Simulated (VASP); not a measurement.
# CdSe (Cadmoselite) in VASP: a series of runs

CdSe (Cadmoselite) is run at these levels: PBEsol, PBE, PBE+D3(BJ); tasks: single point.

All numbers are computed with VASP 6.6.1; they aren't measurements. Logs are shortened: lines on timing, memory, paths and dates and some standing lists are left out, and cuts for length are marked.

**Measured values to compare with.**

A printed reference work, data compilation reports, for a bulk crystal of CdSe at 2 K: band gap 1.841 eV.

The results are compared with them further down.

### 1 The cell of the first run

The structure is hexagonal, space group P6_3mc (No. 186). Conventional cell: a = 4.302 Å, b = 4.302 Å, c = 7.057 Å, α = 90.00°, β = 90.00°, γ = 120.00°. Cd (site symmetry 3m) has 4 Se at 2.64 Å within 3.5 Å. Se (site symmetry 3m) has 4 Cd at 2.64 Å within 3.5 Å.

### 2 Single point, PBEsol (strain zz of +0.005, then relaxed in part)

Input file INCAR:

```
SYSTEM = CdSe
PREC     = Accurate       ! precision mode
ENCUT    = 520            ! plane-wave cutoff, eV
EDIFF    = 1E-6           ! SCF threshold, eV
ISMEAR   = 0              ! smearing method
SIGMA    = 0.01           ! smearing width, eV
LREAL    = .False.        ! projectors in reciprocal space
LASPH    = .True.         ! aspherical terms in the spheres
NELM     = 60             ! most SCF steps
ALGO     = Normal         ! electronic algorithm
ISIF     = 2              ! what is computed and relaxed
LWAVE    = .False.        ! write WAVECAR
LCHARG   = .False.        ! write CHGCAR
GGA      = PS             ! functional
NBANDS   = 26             ! bands
```

Input file KPOINTS:

```
regular mesh
0
Gamma
  9 9 4
  0 0 0
```

Input file POSCAR:

```
CdSe
1.0
    4.3018499621      0.0000000000      0.0000000000
   -2.1509249810      3.7255113504      0.0000000000
    0.0000000000      0.0000000000      7.0567750549
Cd Se
2 2
Direct
    0.3333333333      0.6666666667      0.0051548819
    0.6666666667      0.3333333333      0.5051548819
    0.3333333333      0.6666666667      0.3798451181
    0.6666666667      0.3333333333      0.8798451181
```

Potentials or basis: VASP PAW PBE potentials, release 64 (Cd, Se).

Started as:

```
$ cat potpaw_PBE.64/Cd/POTCAR potpaw_PBE.64/Se/POTCAR > POTCAR
$ mpirun -np 1 vasp_std > vasp.out
```

OUTCAR:

```text
SYSTEM = CdSe
   PREC = Accurate
   ENCUT = 520
   EDIFF = 1E-6
   ISMEAR = 0
   LREAL = .False.
   LASPH = .True.
   NELM = 60
   ISIF = 2
   GGA = PS

 ion  position               nearest neighbor table
   1  0.333  0.667  0.005-   4 2.64   4 2.64   4 2.64   3 2.64
   2  0.667  0.333  0.505-   3 2.64   3 2.64   3 2.64   4 2.64
   3  0.333  0.667  0.380-   2 2.64   2 2.64   2 2.64   1 2.64
   4  0.667  0.333  0.880-   1 2.64   1 2.64   1 2.64   2 2.64

  LATTYP: Found a hexagonal cell.
 ALAT       =     4.3018499621
 C/A-ratio  =     1.6404047368

  Lattice vectors:

 A1 = (   4.3018499621,   0.0000000000,   0.0000000000)
 A2 = (  -2.1509249810,   3.7255113504,   0.0000000000)
 A3 = (   0.0000000000,   0.0000000000,   7.0567750549)

Analysis of symmetry for initial positions (statically):
=====================================================================
 Subroutine PRICEL returns:
 Original cell was already a primitive cell.

 Routine SETGRP: Setting up the symmetry group for a
 hexagonal supercell.

 Subroutine GETGRP returns: Found 12 space group operations
 (whereof  6 operations were pure point group operations)
 out of a pool of 24 trial point group operations.

The static configuration has the point symmetry C_3v.
 The point group associated with its full space group is C_6v.

Analysis of symmetry for dynamics (positions and initial velocities):
=====================================================================
 Subroutine PRICEL returns:
 Original cell was already a primitive cell.

 Routine SETGRP: Setting up the symmetry group for a
 hexagonal supercell.

 Subroutine GETGRP returns: Found 12 space group operations
 (whereof  6 operations were pure point group operations)
 out of a pool of 24 trial point group operations.

The dynamic configuration has the point symmetry C_3v.
 The point group associated with its full space group is C_6v.

 Subroutine INISYM returns: Found 12 space group operations
 (whereof  6 operations are pure point group operations),
 and found     1 'primitive' translations

----------------------------------------------------------------------------------------

                                     Primitive cell

  volume of cell :     113.0960

  direct lattice vectors                    reciprocal lattice vectors
     4.301849962  0.000000000  0.000000000     0.232458131  0.134209764  0.000000000
    -2.150924981  3.725511350  0.000000000     0.000000000  0.268419528  0.000000000
     0.000000000  0.000000000  7.056775055     0.000000000  0.000000000  0.141707790

  length of vectors
     4.301849962  4.301849962  7.056775055     0.268419528  0.268419528  0.141707790

  position of ions in fractional coordinates (direct lattice)
     0.333333333  0.666666667  0.005154882
     0.666666667  0.333333333  0.505154882
     0.333333333  0.666666667  0.379845118
     0.666666667  0.333333333  0.879845118

  ion indices of the primitive-cell ions
   primitive index   ion index
                 1           1
                 2           2
                 3           3
                 4           4

----------------------------------------------------------------------------------------

 KPOINTS: regular mesh

Automatic generation of k-mesh.
 Grid dimensions read from file:
 generate k-points for:    9    9    4

 Generating k-lattice:

  Cartesian coordinates                     Fractional coordinates (reciprocal lattice)
     0.025828681  0.014912196  0.000000000     0.111111111  0.000000000  0.000000000
     0.000000000  0.029824392  0.000000000     0.000000000  0.111111111  0.000000000
     0.000000000  0.000000000  0.035426948     0.000000000  0.000000000  0.250000000

  Length of vectors
     0.029824392  0.029824392  0.035426948

  Shift w.r.t. Gamma in fractional coordinates (k-lattice)
     0.000000000  0.000000000  0.000000000

 Subroutine IBZKPT returns following result:
 ===========================================

 Found     36 irreducible k-points:

 Following reciprocal coordinates:
            Coordinates               Weight
  0.000000  0.000000  0.000000      1.000000
  0.111111  0.000000  0.000000      6.000000
  0.222222  0.000000  0.000000      6.000000
  0.333333  0.000000  0.000000      6.000000
  0.444444  0.000000  0.000000      6.000000
  0.111111  0.111111  0.000000      6.000000
[... 16 lines left out ...]
  0.333333  0.222222  0.250000     24.000000
  0.333333  0.333333  0.250000      4.000000
 [... further k-points ...]
   k-points           NKPTS =     36   k-points in BZ     NKDIM =     36   number of bands    NBANDS=     26
   number of dos      NEDOS =    301   number of ions     NIONS =      4
   total plane-waves  NPLWV =  55296
   dimension x,y,z NGX =    32 NGY =   32 NGZ =   54
   dimension x,y,z NGXF=    64 NGYF=   64 NGZF=  108
   ions per type =               2   2
   NGX,Y,Z   is equivalent  to a cutoff of  12.37, 12.37, 12.72 a.u.
   NGXF,Y,Z  is equivalent  to a cutoff of  24.73, 24.73, 25.44 a.u.
 SYSTEM =  CdSe
   PREC   = accura    normal or accurate (medium, high low for compatibility)
   ISTART =      0    job   : 0-new  1-cont  2-samecut
   ICHARG =      2    charge: 1-file 2-atom 10-const
   ISPIN  =      1    spin polarized calculation?
   LNONCOLLINEAR =      F non collinear calculations
   LSORBIT =      F    spin-orbit coupling
   LASPH  =      T    aspherical Exc in radial PAW
   ENCUT  =  520.0 eV  38.22 Ry    6.18 a.u.   8.00  8.00 13.12*2*pi/ulx,y,z
   NELM   =     60;   NELMIN=  2; NELMDL= -5     # of ELM steps
   EDIFF  = 0.1E-05   stopping-criterion for ELM
   LREAL  =      F    real-space projection
   EDIFFG = 0.1E-04   stopping-criterion for IOM
   NSW    =      0    number of steps for IOM
   IBRION =     -1    ionic relax: 0-MD 1-quasi-New 2-CG
   NFREE  =      0    steps in history (QN), initial steepest desc. (CG)
   ISIF   =      2    stress and relaxation
   ISYM   =      2    0-nonsym 1-usesym 2-fastsym
   POTIM  = 0.5000    time-step for ionic-motion
   TEBEG  =    0.0;   TEEND  =   0.0 temperature during run
   PSTRESS=    0.0 pullay stress
   NELECT =      36.0000    total number of electrons
   NUPDOWN=      -1.0000    fix difference up-down
   EMIN   =  10.00;   EMAX   =-10.00  energy-range for DOS
   EFERMI =   0.00;   METHOD = LEGACY
   ISMEAR =     0;   SIGMA  =   0.01  broadening in eV -4-tet -1-fermi 0-gaus
   EFERMI_NEDOS =   21; number of points for ismear=-14 and -15
   IALGO  =     38    algorithm
   IMIX   =      4    mixing-type and parameters
     AMIX     =   0.40;   BMIX     =  1.00
     AMIX_MAG =   1.60;   BMIX_MAG =  1.00
  volume/ion in A,a.u.               =      28.27       190.80
  Fermi-wavevector in a.u.,A,eV,Ry     =   1.117789  2.112315 16.999832  1.249452
  Thomas-Fermi vector in A             =   2.254415
   LORBIT       =      0    0 simple, 1 ext, 2 COOP (PROOUT), +10 PAW based schemes
   GGA     = PS    functional components
   LHFCALC =     F    Hartree Fock is set to
   AEXX    =    0.0000 exact exchange contribution
   IVDW    =     0    specifies the selected vdW correction
   LEPSILON=     F    determine dielectric tensor
   LRPA    =     F    only Hartree local field effects (RPA)
 non-spin polarized calculation
 Gauss-broadening in eV      SIGMA  =   0.01
  energy-cutoff  :      520.00
  volume of cell :      113.10
 maximum number of plane-waves:      3068
 NGX is ok and might be reduce to    32
   NGX = 15   NGY = 15   NGZ = 27

 number of electron      35.9999988 magnetization

 Free energy of the ion-electron system (eV)
  ---------------------------------------------------
  ext. energy  EPLUGINS =         0.00000000
  ---------------------------------------------------
  free energy    TOTEN  =       -12.35199894 eV

  energy without entropy =      -12.35199894  energy(sigma->0) =      -12.35199894

 E-fermi :   0.8399     XC(G=0):  -9.0684

 val. band max:        0.7833280919   @ k =   0.0000   0.0000   0.0000
 cond. band min:       1.3037210541   @ k =   0.0000   0.0000   0.0000
 fundamental gap:      0.5203929622
 Fermi energy:         0.8398935561

 k-point     1 :       0.0000    0.0000    0.0000
  band No.  band energies     occupation
      1     -11.8261      2.00000
      2     -11.4486      2.00000
      3      -7.1153      2.00000
      4      -7.1066      2.00000
      5      -7.1066      2.00000
      6      -7.0390      2.00000
[... 18 lines left out ...]
     25       7.7344      0.00000
     26       8.3092      0.00000

 k-point     2 :       0.1111    0.0000    0.0000
  band No.  band energies     occupation
      1     -11.7874      2.00000
      2     -11.4306      2.00000
      3      -7.1031      2.00000
      4      -7.0928      2.00000
      5      -7.0787      2.00000
      6      -7.0223      2.00000
[... 18 lines left out ...]
     25       8.0251      0.00000
     26       8.0898      0.00000

 k-point     3 :       0.2222    0.0000    0.0000
  band No.  band energies     occupation
      1     -11.6858      2.00000
      2     -11.3875      2.00000
      3      -7.0724      2.00000
      4      -7.0613      2.00000
      5      -7.0011      2.00000
      6      -6.9715      2.00000
[... 18 lines left out ...]
     25       7.9036      0.00000
     26       8.6714      0.00000

 k-point     4 :       0.3333    0.0000    0.0000
  band No.  band energies     occupation
      1     -11.5604      2.00000
      2     -11.3464      2.00000
      3      -7.0443      2.00000
      4      -7.0332      2.00000
      5      -6.9308      2.00000
      6      -6.9175      2.00000
[... 18 lines left out ...]
     25       8.4703      0.00000
     26       8.9101      0.00000
[... 496 lines left out ...]
      1     -11.4729      2.00000
      2     -11.3554      2.00000
      3      -7.0229      2.00000
      4      -7.0031      2.00000
      5      -6.9357      2.00000
      6      -6.9197      2.00000
[... 18 lines left out ...]
     25       8.1818      0.00000
     26       9.1444      0.00000

 k-point    23 :       0.3333    0.2222    0.2500
  band No.  band energies     occupation
      1     -11.4016      2.00000
      2     -11.3428      2.00000
      3      -7.0204      2.00000
      4      -6.9779      2.00000
      5      -6.9258      2.00000
      6      -6.8973      2.00000
[... 18 lines left out ...]
     25       8.7689      0.00000
     26       9.2721      0.00000

 k-point    24 :       0.3333    0.3333    0.2500
  band No.  band energies     occupation
      1     -11.3579      2.00000
      2     -11.3579      2.00000
      3      -7.0237      2.00000
      4      -6.9421      2.00000
      5      -6.9421      2.00000
      6      -6.8916      2.00000
[... 18 lines left out ...]
     25       9.3036      0.00000
     26       9.3036      0.00000

 [... further k-points ...]
[... 5 lines left out ...]
  --------------------------------------------------------------------------------------
  -------------------------------------------------------------------------------------
  Total        0.1052912      0.1052912     -0.0631493      0.0000000      0.0000000      0.0000000
  in kB        1.4916098      1.4916098     -0.8946064      0.0000000      0.0000000      0.0000000
  external PRESSURE =       0.6962044 kB  Pullay stress =       0.0000000 kB

 VOLUME and BASIS-vectors are now :
 -----------------------------------------------------------------------------
  energy-cutoff  :      520.00
  volume of cell :      113.10
      direct lattice vectors                 reciprocal lattice vectors
     4.301849962  0.000000000  0.000000000     0.232458131  0.134209764  0.000000000
    -2.150924981  3.725511350  0.000000000     0.000000000  0.268419528  0.000000000
     0.000000000  0.000000000  7.056775055     0.000000000  0.000000000  0.141707790

 POSITION                                       TOTAL-FORCE (eV/Angst)
 -----------------------------------------------------------------------------------
     -0.00000      2.48367      0.03638         0.000000     -0.000000      0.003434
      2.15092      1.24184      3.56476        -0.000000      0.000000      0.003434
     -0.00000      2.48367      2.68048        -0.000000     -0.000000     -0.003434
      2.15092      1.24184      6.20887         0.000000     -0.000000     -0.003434
 -----------------------------------------------------------------------------------
    total drift:                               -0.000000     -0.000000      0.000146

  FREE ENERGIE OF THE ION-ELECTRON SYSTEM (eV)
  ---------------------------------------------------
  free  energy   TOTEN  =       -12.3519989356 eV

  energy  without entropy=      -12.3519989356  energy(sigma->0) =      -12.35199894
```

Wall time 64 s (1 thread of Intel Xeon Platinum 8375C at 2.90GHz (Ice Lake), shared host); peak memory 0.27 GiB.

Results:

```yaml
Free_energy: -12.3520 eV
Pressure: 0.1 GPa
Largest_force: 0.003 eV/Å
Band_gap_on_the_k_mesh: 0.52 eV, direct
```

Forces in eV/Å, atoms in the order of the input:
```
Cd   0.000  0.000  0.003
Cd   0.000  0.000  0.003
Se   0.000  0.000 -0.003
Se   0.000  0.000 -0.003
```

Levels at points of the mesh, in eV from the valence-band top:
```csv
k point,band 16,band 17,band 18,band 19,band 20,band 21
"(0.00, 0.00, 0.00)",-0.07,0.00,0.00,0.52,2.12,5.79
"(0.00, 0.00, 0.50)",-0.40,-0.40,-0.40,2.27,2.27,5.72
```

Caveat: the cell differs from its parent crystal (strain zz of +0.005, then relaxed in part); the PAW data sets were made with another functional, which shifts forces and pressure a little.

### 3 Single point, PBEsol (strain hydro of +0.005, then relaxed in part)

Input file INCAR:

```
  PREC = Accurate
  ENCUT = 520
  EDIFF = 1E-6
  ISMEAR = 0
  SIGMA = 0.01
  LREAL = F
  LASPH = T
  NELM = 100
  ALGO = Normal
  ISIF = 2
  LWAVE = F
  LCHARG = F
  GGA = PS
  NBANDS = 26
```

Input file KPOINTS:

```
Automatic mesh
0
Gamma
  9 9 4
```

Input file POSCAR:

```
CdSe
1.0
    4.3214998629      0.0000000000      0.0000000000
   -2.1607499315      3.7425286637      0.0000000000
    0.0000000000      0.0000000000      7.0551000000
Cd Se
2 2
Direct
    0.3333333333      0.6666666667      0.0046827954
    0.6666666667      0.3333333333      0.5046827954
    0.3333333333      0.6666666667      0.3803172046
    0.6666666667      0.3333333333      0.8803172046
```

Potentials or basis: VASP PAW PBE potentials, release 64 (Cd, Se).

Started as:

```
$ cat potpaw_PBE.64/Cd/POTCAR potpaw_PBE.64/Se/POTCAR > POTCAR
$ mpirun -np 1 vasp_std > vasp.out
```

Wall time 72 s (1 thread of Intel Xeon Platinum 8375C at 2.90GHz (Ice Lake), shared host); peak memory 0.27 GiB.

It converged, with:

* Free energy: -12.3513 eV
* Pressure: -0.4 GPa
* Band gap on the k mesh: 0.51 eV, direct

Levels at points of the mesh, in eV from the valence-band top:
```tsv
k point	band 16	band 17	band 18	band 19	band 20	band 21
(0.00, 0.00, 0.00)	-0.05	0.00	0.00	0.51	2.09	5.78
(0.00, 0.00, 0.50)	-0.40	-0.40	-0.40	2.25	2.25	5.72
```

Caveat: the cell differs from its parent crystal (strain hydro of +0.005, then relaxed in part); the PAW data sets were made with another functional, which shifts forces and pressure a little.

### 4 Single point, PBE

This run uses another cell than the first one, of 28.10 Å³/atom, 0.994 times its volume.

Input file INCAR:

```
SYSTEM = CdSe
ALGO     = Normal         ! electronic algorithm
EDIFF    = 1E-6           ! SCF threshold, eV
ENCUT    = 520            ! plane-wave cutoff, eV
GGA      = PE             ! functional
ISIF     = 2              ! what is computed and relaxed
ISMEAR   = 0              ! smearing method
LASPH    = .True.         ! aspherical terms in the spheres
LCHARG   = .False.        ! write CHGCAR
LREAL    = .False.        ! projectors in reciprocal space
LWAVE    = .False.        ! write WAVECAR
NBANDS   = 26             ! bands
NELM     = 100            ! most SCF steps
PREC     = Accurate       ! precision mode
SIGMA    = 0.01           ! smearing width, eV
```

Input file KPOINTS:

```
k-points
0
Gamma
  9 9 6
  0 0 0
```

Input file POSCAR:

```
CdSe
1.0
    4.2999998636      0.0000000000      0.0000000000
   -2.1499999318      3.7239091181      0.0000000000
    0.0000000000      0.0000000000      7.0200000000
Cd Se
2 2
Direct
    0.3333333333      0.6666666667      0.0046827954
    0.6666666667      0.3333333333      0.5046827954
    0.3333333333      0.6666666667      0.3803172046
    0.6666666667      0.3333333333      0.8803172046
```

Started as:

```
$ cat potpaw_PBE.64/Cd/POTCAR potpaw_PBE.64/Se/POTCAR > POTCAR
$ mpirun -np 1 vasp_std > vasp.out
```

Wall time 81 s (1 thread of Intel Xeon Platinum 8375C at 2.90GHz (Ice Lake), shared host); peak memory 0.29 GiB.

The run converged. Its results:

```
Free energy            : -10.9264 eV
Pressure               : 3.2 GPa
Largest force          : 0.004 eV/Å
Band gap on the k mesh : 0.67 eV, direct
```

Forces on the atoms (eV/Å):
```
Cd   0.000  0.000  0.004
Cd   0.000  0.000  0.004
Se   0.000  0.000 -0.004
Se   0.000  0.000 -0.004
```

Levels at points of the mesh, in eV from the valence-band top:
```csv
k point,band 15,band 16,band 17,band 18,band 19,band 20,band 21,band 22
"(0.00, 0.00, 0.00)",-0.77,-0.05,0.00,0.00,0.67,2.21,5.86,5.86
"(0.00, 0.00, 0.50)",-0.40,-0.40,-0.40,-0.40,2.38,2.38,5.85,5.85
```

### 5 Single point, PBEsol

This run uses another cell than the first one, of 28.13 Å³/atom, 0.995 times its volume.

Input file INCAR:

```
PREC = Accurate
ENCUT = 520
EDIFF = 1E-7
ISMEAR = 0
SIGMA = 0.01
LREAL = False
LASPH = True
NELM = 80
ALGO = Normal
ISIF = 2
LWAVE = False
LCHARG = False
GGA = PS
NBANDS = 26
```

Input file KPOINTS:

```
regular mesh
0
Gamma
  9 9 6
```

Input file POSCAR:

```
CdSe
1.0
    4.3018499621      0.0000000000      0.0000000000
   -2.1509249810      3.7255113504      0.0000000000
    0.0000000000      0.0000000000      7.0216667213
Cd Se
2 2
Direct
    0.3333333333      0.6666666667      0.0046554526
    0.6666666667      0.3333333333      0.5046554526
    0.3333333333      0.6666666667      0.3803445474
    0.6666666667      0.3333333333      0.8803445474
```

Started as:

```
$ cat potpaw_PBE.64/Cd/POTCAR potpaw_PBE.64/Se/POTCAR > POTCAR
$ mpirun -np 1 vasp_std > vasp.out
```

Run time: 97 s. Hardware: 1 thread of Intel Xeon Platinum 8375C at 2.90GHz (Ice Lake), shared host; peak memory 0.29 GiB.

Results (log left out):

* Free energy: -12.3520 eV
* Pressure: 0.3 GPa
* Band gap on the k mesh: 0.54 eV, direct

Levels at points of the mesh, in eV from the valence-band top:
```
           k point  band 15  band 16  band 17  band 18  band 19  band 20  band 21  band 22
(0.00, 0.00, 0.00)    -0.78    -0.05     0.00     0.00     0.54     2.10     5.78     5.78
(0.00, 0.00, 0.50)    -0.41    -0.41    -0.41    -0.41     2.28     2.28     5.74     5.74
```

Caveat: the PAW data sets were made with another functional, which shifts forces and pressure a little.

(Continued in part 2 of 2.)
